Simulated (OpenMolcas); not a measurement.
# CH3F (fluoromethane) at 6 levels

Aim: a comparison of 6 runs (HF/STO-3G, B3LYP/6-31G*, M06-L/def2-TZVPP, PBE/def2-TZVPP, SVWN5/def2-TZVPP, CCSD(T)/def2-TZVPP) of CH3F (fluoromethane). 

Program for the calculation: OpenMolcas 26.06.

**Experimental background.**

The species is fluoromethane, a symmetric top of C₃ᵥ symmetry, and most of the values are compiled ones from reference works. The compiled geometry has a C–F bond of 1.383 Å, a C–H bond of 1.100 Å and an H–C–H angle of 110.6° [6]; a rounded C–F length of 139 pm is also tabulated [10]. Hard X-ray diffraction on the fluid near and above its critical point gave a C–F distance of 1.416 ± 0.008 Å, independent of density [9]. This distance, called an equilibrium one in the source, comes from a Debye-equation fit with a separate displacement parameter [9]. It exceeds the compiled 1.383 Å by 0.033 Å, about four times its stated uncertainty, and is unusually long for this molecule, so it is a poor reference for the free-molecule geometry. The rotational constant B, perpendicular to the symmetry axis, is 25536.12 MHz [8]. An older microwave value of 0.851204 cm⁻¹ [7] is about 0.07% lower on conversion; the former is preferred because it matches the well-established ground-state constant.

The C–F stretch ν₃ of the isolated monomer lies at 1048.6 cm⁻¹ in the infrared [13]. An older compiled value puts the CH₃ deformation ν₂ at 1468 cm⁻¹ [14], but this figure is closer to the degenerate deformation ν₅, which lies slightly above ν₂, so the assignment is doubtful. The electric dipole moment is given as 6.19 × 10⁻³⁰ C m [1], 1.85 D [2] and 1.858 D [3], which agree to within 0.01 D. The mean static polarisability, from the dielectric constant, is 3.30 × 10⁻⁴⁰ C² m² J⁻¹ [1].

Photoelectron spectroscopy gives an adiabatic ionisation energy of 12.54 eV and a vertical one of 13.05 eV for the 2e orbital [4]; another compilation has 12.47 eV for the first ionisation energy [5]. The vertical value is the one to set beside a calculation at the fixed geometry of the neutral molecule. Core-level binding energies from X-ray photoelectron spectroscopy are 293.6 ± 0.2 eV for C 1s and 692.4 ± 0.2 eV for F 1s [11]. The proton affinity is 598.9 kJ/mol [12], and the C–F bond strength, for dissociation into CH₃ and F, is 460 kJ/mol [10]. Relative to a static calculation, anharmonicity lowers the C–F stretch by roughly 20–30 cm⁻¹, zero-point energy lowers the bond strength by roughly 25 kJ/mol, and the dielectric polarisability includes a positive vibrational part beyond the electronic one.

The compiled ¹H NMR shifts of the methyl protons are 4.26 ppm [18], 4.3 ppm [17] and 4.5 ppm [16], and the geminal ²J(H–H) coupling is −9.6 Hz [15]; these are suited only to coarse comparison.

Sources

[1] a printed reference work, on molecular polarisabilities and hyperpolarisabilities of small molecules
[2] a printed reference work, on gas-phase electric dipole moments of small molecules
[3] a printed reference work, on permittivity and dipole moments of gases
[4] a printed reference work, on ionization energies of small gas-phase molecules
[5] a printed reference work, on gas-phase proton affinities and ionisation energies
[6] a printed reference work, on calculated and experimental geometries of small molecules
[7] a printed reference work, on microwave rotational spectroscopy of symmetric top molecules
[8] a printed reference work, on rotational energy levels of symmetric rotor molecules
[9] "The structure of fluid trifluoromethane and methylfluoride" (2000, arXiv:cond-mat/0006157)
[10] a printed reference work, on naming, properties and preparation of alkyl halides
[11] a printed reference work, on core-level binding energies of small gas molecules
[12] a printed reference work, on gas-phase proton affinities of small molecules
[13] a printed reference work, on infrared predissociation spectroscopy of size-selected molecular clusters
[14] a printed reference work, on photoelectron spectra of fluoromethanes and halogenated ethane
[15] a printed reference work, on geminal proton coupling constants in NMR spectroscopy
[16] a printed reference work, on proton NMR chemical shifts of organic groups
[17] a printed reference work, on proton NMR shifts, units and azeotrope tables
[18] a printed reference work, on proton NMR chemical shifts and substituent effects

The runs below aren't set against these values.

## (1) The system as given

CH3F: 5 atoms, total charge 0, spin state singlet. SMILES: `CF`. The shape is that of a PBE0-D4/def2-TZVP optimisation.

Bond lengths: C1–F2 1.376 Å, C1–H3 1.092 Å, C1–H4 1.092 Å, C1–H5 1.092 Å. Angles: F2–C1–H3 109.1°, F2–C1–H4 109.1°, F2–C1–H5 109.1°, H3–C1–H4 109.9°, H3–C1–H5 109.9°, H4–C1–H5 109.9°.

## (2) Energy and forces at HF/STO-3G (run 1)

Input file job.inp:

```
* CH3F Hartree-Fock

&GATEWAY
 BASLIB = $CurrDir
 COORD
 5
 bohr
 C     -0.09580911     0.06217199     0.01473986
 F      2.06754935    -1.34265041    -0.31860782
 H     -1.73609139    -1.18466931    -0.10960412
 H     -0.19804330     1.50422200    -1.45886857
 H     -0.03741658     0.96092573     1.87215167
 BASIS = STO-3G
 GROUP = NoSym

&SEWARD

&SCF
 THRESHOLDS = 1e-10 1e-07 1e-07 1e-05
 PRORBITALS = 1 2

&ALASKA
```

The basis set STO-3G is read from a file made from the Basis Set Exchange's data (not shown).

Command:

```sh
$ export MOLCAS_MEM=1860
$ pymolcas job.inp > job.log
```

What it wrote:

```text
--- Start Module: gateway ---
[...]
--- Stop Module: gateway /rc=_RC_ALL_IS_WELL_ ---
[...]
      Basis functions           13
[...]
--- Start Module: scf ---
[...]
       Convergence after   9 Iterations
[...]
::    Total SCF energy                               -137.1684164678
[...]
      Total spin, S                                     0.0000000000
[...]
      Total electronic charge=   18.000000
      Total            charge=   -0.000000
[...]
      Dipole Moment (debye):
      Origin of the operator (angstrom)=    0.5622   -0.3651   -0.0866
                   X= -9.5557E-01               Y=  6.2051E-01               Z=  1.4723E-01           Total=  1.1488E+00
      Quadrupole Moment (debye*angstrom):
[...]
--- Stop Module: scf /rc=_RC_ALL_IS_WELL_ ---
--- Start Module: alaska ---
[...]
 *              Molecular gradients               *
 **************************************************
  Irreducible representation: a
 ------------------------------------------------------------------------------------------
                              X                       Y                       Z
 ------------------------------------------------------------------------------------------
  C1               -5.96913351548789E-03    3.77220056418848E-03    9.35609085753963E-04
  F2               -1.15291116021030E-02    7.48613918284669E-03    1.78109260581727E-03
  H3                6.74815702075415E-03   -2.42276730506252E-03   -7.25797068402020E-04
  H4                5.43410831806324E-03   -4.62683295101618E-03    3.55321906024164E-04
  H5                5.31597977877946E-03   -4.20873949095024E-03   -2.34622652918981E-03
 ------------------------------------------------------------------------------------------
--- Stop Module: alaska /rc=_RC_ALL_IS_WELL_ ---
[...]
```

It took 2 s on 1 thread of Arm Neoverse V1, shared host; peak memory 0.37 GiB.

## (3) Energy and gradient at B3LYP/6-31G(d) (spherical functions) (run 2)

Input file run.input:

```
&GATEWAY
BasLib = $CurrDir
Coord
5
angstrom
C       -0.050700       0.032900       0.007800
F        1.094100      -0.710500      -0.168600
H       -0.918700      -0.626900      -0.058000
H       -0.104800       0.796000      -0.772000
H       -0.019800       0.508500       0.990700
Basis = 6-31Gs
Group = NoSym
&SEWARD
GridInput
Grid=UltraFine
End of Grid
&SCF
KSDFT = B3LYP
Thresholds = 1e-10 1e-07 1e-07 1e-05
PrOrbitals = 1
&ALASKA
```

The basis set 6-31G* is read from a file made from the Basis Set Exchange's data (not shown).

Command:

```sh
$ export MOLCAS_MEM=1860
$ pymolcas run.input > run.log
```

What it wrote:

```text
--- Start Module: gateway ---
[...]
--- Stop Module: gateway /rc=_RC_ALL_IS_WELL_ ---
[...]
      Basis functions           34
[...]
--- Start Module: scf ---
[...]
       Convergence after  12 Iterations
[...]
::    Total KS-DFT energy                            -139.7318238042
[...]
      Total spin, S                                     0.0000000000
[...]
      Total electronic charge=   18.000000
      Total            charge=   -0.000000
[...]
      Dipole Moment (debye):
      Origin of the operator (angstrom)=    0.5622   -0.3651   -0.0866
                   X= -1.4086E+00               Y=  9.1463E-01               Z=  2.1706E-01           Total=  1.6935E+00
      Quadrupole Moment (debye*angstrom):
[...]
--- Stop Module: scf /rc=_RC_ALL_IS_WELL_ ---
[...]
--- Start Module: alaska ---
[...]
 *              Molecular gradients               *
 **************************************************
  Irreducible representation: a
 ------------------------------------------------------------------------------------------
                              X                       Y                       Z
 ------------------------------------------------------------------------------------------
  C1               -9.78604251399062E-04    5.61426487774241E-04    1.60484656212545E-04
  F2               -5.47219086451811E-03    3.55352371580775E-03    8.46855170826277E-04
  H3                3.28330439340796E-03    2.96046525245952E-04   -1.13390567619276E-04
  H4                1.66161240546125E-03   -2.47598562006512E-03    1.25856565347338E-03
  H5                1.50587831707050E-03   -1.93501110874017E-03   -2.15251491289825E-03
 ------------------------------------------------------------------------------------------
--- Stop Module: alaska /rc=_RC_ALL_IS_WELL_ ---
[...]
```

It took 8.4 s on 1 thread of Arm Neoverse V1, shared host; peak memory 0.37 GiB.

Runs 3 to 4 aren't shown in full; the table further down has their settings and results.

## (4) Energy and gradient at SVWN5/def2-TZVPP (run 5)

Input file coord.xyz:

```xyz
5

C     -0.050700     0.032900     0.007800
F      1.094100    -0.710500    -0.168600
H     -0.918700    -0.626900    -0.058000
H     -0.104800     0.796000    -0.772000
H     -0.019800     0.508500     0.990700
```

Input file mol.input:

```
* CH3F Kohn-Sham DFT

&GATEWAY
  BasLib=$CurrDir
  Coord=coord.xyz
  Basis=def2-TZVPP
  Group=NoSym

&SEWARD
  GridInput
  Grid=UltraFine
  End of Grid

&SCF
  KSDFT=SVWN5
  Thresholds=1e-10 1e-07 1e-07 1e-05
  PrOrbitals=1 2

&ALASKA
```

The basis set def2-TZVPP is read from a file made from the Basis Set Exchange's data (not shown).

Command:

```sh
$ export MOLCAS_MEM=1860
$ pymolcas mol.input > mol.log
```

What it wrote:

```text
--- Start Module: gateway ---
[...]
--- Stop Module: gateway /rc=_RC_ALL_IS_WELL_ ---
[...]
      Basis functions          104
[...]
--- Start Module: scf ---
[...]
       Convergence after  12 Iterations
[...]
::    Total KS-DFT energy                            -138.7782250718
[...]
      Total spin, S                                     0.0000000000
[...]
      Total electronic charge=   18.000000
      Total            charge=   -0.000000
[...]
      Dipole Moment (debye):
      Origin of the operator (angstrom)=    0.5622   -0.3651   -0.0866
                   X= -1.4457E+00               Y=  9.3880E-01               Z=  2.2277E-01           Total=  1.7381E+00
      Quadrupole Moment (debye*angstrom):
[...]
--- Stop Module: scf /rc=_RC_ALL_IS_WELL_ ---
[...]
--- Start Module: alaska ---
[...]
 *              Molecular gradients               *
 **************************************************
  Irreducible representation: a
 ------------------------------------------------------------------------------------------
                              X                       Y                       Z
 ------------------------------------------------------------------------------------------
  C1               -7.62104167659405E-03    4.87773194186314E-03    1.18374445545144E-03
  F2                1.55129055332104E-03   -1.00753464343750E-03   -2.35629449324204E-04
  H3                5.17610389403655E-03    3.39470275652909E-03    3.01273771623367E-04
  H4                6.75501873629691E-04   -4.41149691625720E-03    4.19919453506079E-03
  H5                2.18145355653038E-04   -2.85340313872906E-03   -5.44858331281262E-03
 ------------------------------------------------------------------------------------------
--- Stop Module: alaska /rc=_RC_ALL_IS_WELL_ ---
[...]
```

Run time: 23 s. Hardware: 1 thread of Arm Neoverse V1, shared host; peak memory 0.59 GiB.

## (5) A single-point energy at CCSD(T)/def2-TZVPP (Cholesky decomposition) (run 6)

coord.xyz is that of step 4.

Input file mol.inp:

```
* CH3F CCSD(T)
&GATEWAY
BasLib=$CurrDir
Coord=coord.xyz
Basis=def2-TZVPP
Group=NoSym
&SEWARD
High
&SCF
Thresholds=1e-10 1e-07 1e-07 1e-05
PrOrbitals=1 1
&CHCC
Frozen=2
Threshold=1e-08
MaxIterations=80
&CHT3
Frozen=2
```

The basis set def2-TZVPP is read from a file made from the Basis Set Exchange's data (not shown).

Command:

```sh
$ export MOLCAS_MEM=1860
$ pymolcas mol.inp > mol.log
```

What it wrote:

```text
--- Start Module: gateway ---
[...]
--- Stop Module: gateway /rc=_RC_ALL_IS_WELL_ ---
[...]
      Basis functions          104
[...]
       Convergence after  11 Iterations
[...]
::    Total SCF energy                               -139.1022179593
[...]
      Total spin, S                                     0.0000000000
[...]
      Total electronic charge=   18.000000
      Total            charge=   -0.000000
[...]
      Dipole Moment (debye):
      Origin of the operator (angstrom)=    0.5622   -0.3651   -0.0866
                   X= -1.6798E+00               Y=  1.0907E+00               Z=  2.5883E-01           Total=  2.0195E+00
      Quadrupole Moment (debye*angstrom):
[...]
--- Start Module: chcc ---
[...]
--- Stop Module: chcc /rc=_RC_ALL_IS_WELL_ ---
[...]
--- Start Module: cht3 ---
[...]
--- Stop Module: cht3 /rc=_RC_ALL_IS_WELL_ ---
[...]
```

It took 2.6 min on 1 thread of Arm Neoverse V1, shared host; peak memory 0.21 GiB.

## (6) The series

| run | level | integration grid | integral approximation | energy (Eh) | dipole moment (D) of the reference | HOMO energy (eV) | LUMO energy (eV) | wall time |
| --- | --- | --- | --- | --- | --- | --- | --- | --- |
| 1 | HF/STO-3G | – | none | -137.168416 | 1.15 | -11.33 | 16.28 | 2 s |
| 2 | B3LYP/6-31G* (spherical functions) | UltraFine | none | -139.731824 | 1.69 | -9.01 | 2.89 | 8.4 s |
| 3 | M06-L/def2-TZVPP | UltraFine | none | -139.778645 | 1.66 | -8.28 | 1.66 | 39 s |
| 4 | PBE/def2-TZVPP | UltraFine | none | -139.647569 | 1.67 | -7.94 | 0.83 | 31 s |
| 5 | SVWN5/def2-TZVPP | UltraFine | none | -138.778225 | 1.74 | -8.05 | 0.66 | 23 s |
| 6 | CCSD(T)/def2-TZVPP (Cholesky decomposition) | – | CD high | -139.564072 | 2.02 | -14.38 | 4.19 | 2.6 min |

## (7) Summary of results

| quantity | value |
| --- | --- |
| run 6: total energy | -139.56407 Eh |
| run 6: dipole moment (mean-field density) | 2.02 D |
| run 6: HOMO energy (Hartree–Fock orbitals) | -14.38 eV |
| run 6: LUMO energy (Hartree–Fock orbitals) | 4.19 eV |
| run 6: HOMO–LUMO gap (Hartree–Fock orbitals) | 18.57 eV |
| run 6: correlation energy (2 core orbitals frozen) | -461.9 mEh |
| run 6: (T) correction | -12.97 mEh |

Over runs 1, 2, 3, 4, 5 the dipole moment (its size) runs from 1.15 D (HF/STO-3G) to 1.74 D (SVWN5/def2-TZVPP). The two ends differ in method and basis. Over runs 1, 2, 3, 4, 5 the HOMO–LUMO gap runs from 8.72 eV (SVWN5/def2-TZVPP) to 27.60 eV (HF/STO-3G). Totals of different functionals can't be ranked against each other. In run 1 the basis is minimal, so the values are rough. All runs together took 4.4 min, the longest 2.6 min.
